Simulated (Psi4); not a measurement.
# BF3 (boron trifluoride): wB97X-D/aug-cc-pVDZ (density fitting with cc-pvdz-jkfit, sweep point 2)

Aim: the vertical ionisation energy of BF3 (boron trifluoride) at wB97X-D/aug-cc-pVDZ (density fitting with cc-pvdz-jkfit, sweep point 2), from 2 runs. 

The calculation is run with Psi4 1.11.

2 further runs of the same task are left out: 2 set aside as unsound or not needed.

**Experimental background.**

Boron trifluoride is a planar molecule of $D_{3h}$ symmetry. A compiled B–F distance, obtained from electron diffraction and infrared data, is $1.313$ Å [8].

Compiled vibrational fundamentals for the isotopologue $^{10}$BF$_3$ are $888\ \mathrm{cm^{-1}}$ for $\nu_1$ ($A_1'$), $718\ \mathrm{cm^{-1}}$ for $\nu_2$ ($A_2''$), $1505\ \mathrm{cm^{-1}}$ for $\nu_3$ ($E'$) and $482\ \mathrm{cm^{-1}}$ for $\nu_4$ ($E'$) [6]. In absolute terms the boron mass matters most for $\nu_3$, which lies some $50\ \mathrm{cm^{-1}}$ lower in the more abundant $^{11}$BF$_3$, whereas $\nu_1$ leaves the boron atom at rest and is almost unaffected. Compared with a static calculation, vibrational averaging lengthens the bond by a few thousandths of an ångström, and anharmonicity places the fundamentals about 1–2 % below the harmonic wavenumbers.

The compiled enthalpy of formation of the gas from the elements is $-271.082\ \mathrm{kcal\,mol^{-1}}$ at 0 K [1] and $-1135.95 \pm 0.8\ \mathrm{kJ\,mol^{-1}}$ at 298.15 K [2]. The standard molar entropy of the gas at 298.15 K is given as $254.12\ \mathrm{J\,mol^{-1}\,K^{-1}}$ [5].

Compiled ionisation energies from ultraviolet photoelectron spectroscopy cover four bands. The first, assigned to $1a_2'$, has an adiabatic energy of $15.57 \pm 0.02$ eV and a vertical energy of $15.95 \pm 0.02$ eV [4]. In the same order, the values are $16.30 \pm 0.01$ and $16.67 \pm 0.01$ eV for $1e''$, $16.92 \pm 0.01$ and $17.14 \pm 0.01$ eV for $3e'$, and $18.98 \pm 0.01$ and $19.13 \pm 0.02$ eV for $1a_2''$ [4]. The assignment of the first three bands is disputed: another study gives them to $3e'$, $1a_2'$ and $1e''$, in that order [4]. The gap between adiabatic and vertical energies narrows from $0.38$ eV in the first band to $0.15$ eV in the last.

Vacuum-ultraviolet absorption was measured with synchrotron radiation on gas enriched in $^{10}$B, at pressures up to 101 kPa; the uncertainty of $\pm 0.25$ nm on each peak reflects the spectrometer resolution [3]. The absorption in this range is very weak. Peaks occur at $137.88$, $139.41$ and $140.76$ nm in one band, and at $154.56$, $157.37$ and $159.95$ nm in a second [3]. A third band has peaks at $193.97$, $195.59$, $197.04$, $198.62$, $200.16$, $201.70$ and $203.37$ nm, tentatively read as a vibrational series of a transition that changes the molecular symmetry [3]. Neighbouring peaks in this band are about $0.05$ eV apart; if the reading is right, they mark vibronic levels, and no single one gives the vertical excitation energy. At shorter wavelengths, earlier work quoted in the same paper found its longest-wavelength distinctive feature at 95 nm, with a peak cross section of 45 Mb [3].

The compiled average dipole polarizability of the ground state is $3.31 \times 10^{-24}\ \mathrm{cm^3}$ [7]. This is well above the usual electronic polarizability, about $2.4 \times 10^{-24}\ \mathrm{cm^3}$, and is unsuited to comparison with a purely electronic result.

Compiled nuclear magnetic resonance data give a $^{19}$F shift of $-131$ ppm relative to CFCl$_3$, a $^{11}$B shift of $10$ ppm relative to Et$_2$O·BF$_3$, and a one-bond $^{11}$B–$^{19}$F coupling of $15$ Hz [9].

Sources

[1] a printed reference work, on thermochemical data of barium, beryllium, bismuth, boron compounds
[2] a printed reference work, on standard thermochemical values of elements and compounds
[3] "High-resolution, vacuum-ultraviolet absorption spectrum of boron trifluoride" (2014, arXiv:1410.4737)
[4] a printed reference work, on ultraviolet photoelectron ionization energies of small molecules
[5] a printed reference work, on thermodynamic functions of common elements and compounds
[6] a printed reference work, on vibrational frequencies of planar XY3 molecules and ions
[7] a printed reference work, on average electric dipole polarizabilities of molecules
[8] a printed reference work, on gas-phase structures of small inorganic molecules
[9] a printed reference work, on NMR chemical shifts and coupling constants of heteronuclei

The runs below aren't set against these values.

### 1 The system as given

BF3 has 4 atoms, charge 0, and is taken as a singlet. SMILES: `FB(F)F`. Geometry: relaxed at GFN2-xTB.

Bond lengths: B1–F2 1.301 Å, B1–F3 1.301 Å, B1–F4 1.301 Å. Angles: F2–B1–F3 120.0°, F2–B1–F4 120.0°, F3–B1–F4 120.0°.

### 2 A single-point energy at wB97X-D/aug-cc-pVDZ (density fitting with cc-pvdz-jkfit, sweep point 2)

Contents of job.in:

```
memory 1600 mb

molecule {
  0 1
  B      0.000110     0.000040    -0.000210
  F      1.300290    -0.027650     0.013460
  F     -0.626240     1.139760    -0.017260
  F     -0.674160    -1.112140     0.004010
  units angstrom
  symmetry c1
}

set puream true
set scf_type df
set dft_radial_points 99
set dft_spherical_points 590
set df_basis_scf cc-pvdz-jkfit

energy('wb97x-d/aug-cc-pVDZ')
```

Run with:

```console
$ psi4 -i job.in -o job.out -n 1
```

job.out:

```text
[...]
  Running in c1 symmetry.
[...]
  Nuclear repulsion =  112.011173961466355
[...]
  Multiplicity = 1
[...]
  Nalpha       = 16
  Nbeta        = 16
[...]
    Number of basis functions: 92
[...]
   @DF-RKS iter   1:  -324.39673156791963   -5.99259e-01   6.32100e-03 DIIS/ADIIS
[...]
   @DF-RKS iter   6:  -324.49907719555114   -5.71271e-08   5.71752e-07 DIIS
[...]
    Orbital Energies [Eh]
    ---------------------
    Doubly Occupied:
       1A    -24.875893     2A    -24.875850     3A    -24.875830
       4A     -7.036704     5A     -1.395575     6A     -1.354616
       7A     -1.354556     8A     -0.715678     9A     -0.678408
      10A     -0.678378    11A     -0.636960    12A     -0.566747
      13A     -0.566730    14A     -0.557236    15A     -0.557197
      16A     -0.524436
[...]
  @DF-RKS Final Energy:  -324.49907719555114
   => Energetics <=
    Nuclear Repulsion Energy =            112.0111739614663549
    One-Electron Energy =                -673.3132955286159813
    Two-Electron Energy =                 261.9492519879104293
    DFT Exchange-Correlation Energy =     -25.1459872805217159
    Empirical Dispersion Energy =          -0.0002203357902629
    VV10 Nonlocal Energy =                  0.0000000000000000
    Total Energy =                       -324.4990771955511377
[...]
 Multipole Moments:
 ------------------------------------------------------------------------------------
     Multipole            Electronic (a.u.)      Nuclear  (a.u.)        Total (a.u.)
 ------------------------------------------------------------------------------------
 L = 1.  Multiply by 2.5417464519 to convert [e a0] to [Debye]
 Dipole X            :          0.0004585           -0.0000500            0.0004085
 Dipole Y            :          0.0001443           -0.0000171            0.0001272
 Dipole Z            :         -0.0005947            0.0000955           -0.0004992
 Magnitude           :                                                    0.0006574
[...]
```

It took 21 s on 1 thread of Intel Xeon at 2.50GHz (Skylake/Cascade Lake), shared host; peak memory 0.84 GiB.

### 3 The doublet cation

Contents of input.dat:

```
memory 1600 MB

molecule system {
  1 2
  B      0.000110     0.000040    -0.000210
  F      1.300290    -0.027650     0.013460
  F     -0.626240     1.139760    -0.017260
  F     -0.674160    -1.112140     0.004010
  symmetry c1
}

set {
  basis                aug-cc-pVDZ
  reference            uks
  puream               true
  scf_type             df
  dft_radial_points    99
  dft_spherical_points 590
  df_basis_scf         cc-pvdz-jkfit
  maxiter              150
}

energy_value, wavefunction = energy('wb97x-d', return_wfn=True)
```

Run with:

```console
$ psi4 -i input.dat -o output.dat -n 1
```

output.dat:

```text
[...]
  Running in c1 symmetry.
[...]
  Nuclear repulsion =  112.011173961466355
[...]
  Multiplicity = 2
[...]
  Nalpha       = 16
  Nbeta        = 15
[...]
    Number of basis functions: 92
[...]
   @DF-UKS iter   1:  -323.89684836950994   -9.93763e-02   3.07746e-03 DIIS/ADIIS
[...]
   @DF-UKS iter   8:  -323.92975947916415   -8.73383e-08   5.30469e-07 DIIS
[...]
   @S^2 Observed:                7.560514817E-01
[...]
    Orbital Energies [Eh]
    ---------------------
    Alpha Occupied:
       1A    -25.261052     2A    -25.260990     3A    -25.260897
       4A     -7.383550     5A     -1.759775     6A     -1.721025
       7A     -1.720984     8A     -1.059788     9A     -1.032322
      10A     -1.032308    11A     -0.976381    12A     -0.937778
      13A     -0.937716    14A     -0.909914    15A     -0.905497
      16A     -0.905441
    Alpha Virtual:
      17A     -0.202507    18A     -0.159840    19A     -0.079632
      20A     -0.079624    21A     -0.077775    22A     -0.033508
      23A      0.032220    24A      0.032233    25A      0.052114
[...]
  @DF-UKS Final Energy:  -323.92975947916415
   => Energetics <=
    Nuclear Repulsion Energy =            112.0111739614663549
    One-Electron Energy =                -662.0142427082550967
    Two-Electron Energy =                 250.9210585271682703
    DFT Exchange-Correlation Energy =     -24.8475289237534547
    Empirical Dispersion Energy =          -0.0002203357902629
    VV10 Nonlocal Energy =                  0.0000000000000000
    Total Energy =                       -323.9297594791641473
[...]
 Multipole Moments:
 ------------------------------------------------------------------------------------
     Multipole            Electronic (a.u.)      Nuclear  (a.u.)        Total (a.u.)
 ------------------------------------------------------------------------------------
 L = 1.  Multiply by 2.5417464519 to convert [e a0] to [Debye]
 Dipole X            :         -0.0002835           -0.0000500           -0.0003335
 Dipole Y            :         -0.0000999           -0.0000171           -0.0001169
 Dipole Z            :         -0.0006263            0.0000955           -0.0005308
 Magnitude           :                                                    0.0006377
[...]
```

Wall time 33 s (1 thread of Intel Xeon at 2.50GHz (Skylake/Cascade Lake), shared host); peak memory 0.84 GiB.

### 4 Outcome

Level: wB97X-D/aug-cc-pVDZ (density fitting with cc-pvdz-jkfit, sweep point 2).

| quantity | value |
| --- | --- |
| singlet BF3: total energy | -324.49908 Eh |
| singlet BF3: dipole moment | 0.00 D |
| singlet BF3: HOMO energy | -14.27 eV |
| singlet BF3: LUMO energy | 1.26 eV |
| singlet BF3: HOMO–LUMO gap | 15.53 eV |
| singlet BF3: dispersion energy | -0.58 kJ/mol |
| doublet cation: total energy | -323.92976 Eh |
| doublet cation: HOMO energy (highest over α and β) | -23.39 eV |
| doublet cation: LUMO energy (lowest over α and β) | -16.76 eV |
| doublet cation: dispersion energy | -0.58 kJ/mol |
| doublet cation: ⟨S²⟩ | 0.756 |
| vertical ionisation energy (to the doublet cation) | 15.492 eV |

What this shows: Removing an electron at fixed nuclei costs 15.49 eV (1495 kJ/mol). −ε(HOMO) before ionisation, 14.27 eV, is 1.22 eV below this ionisation energy.
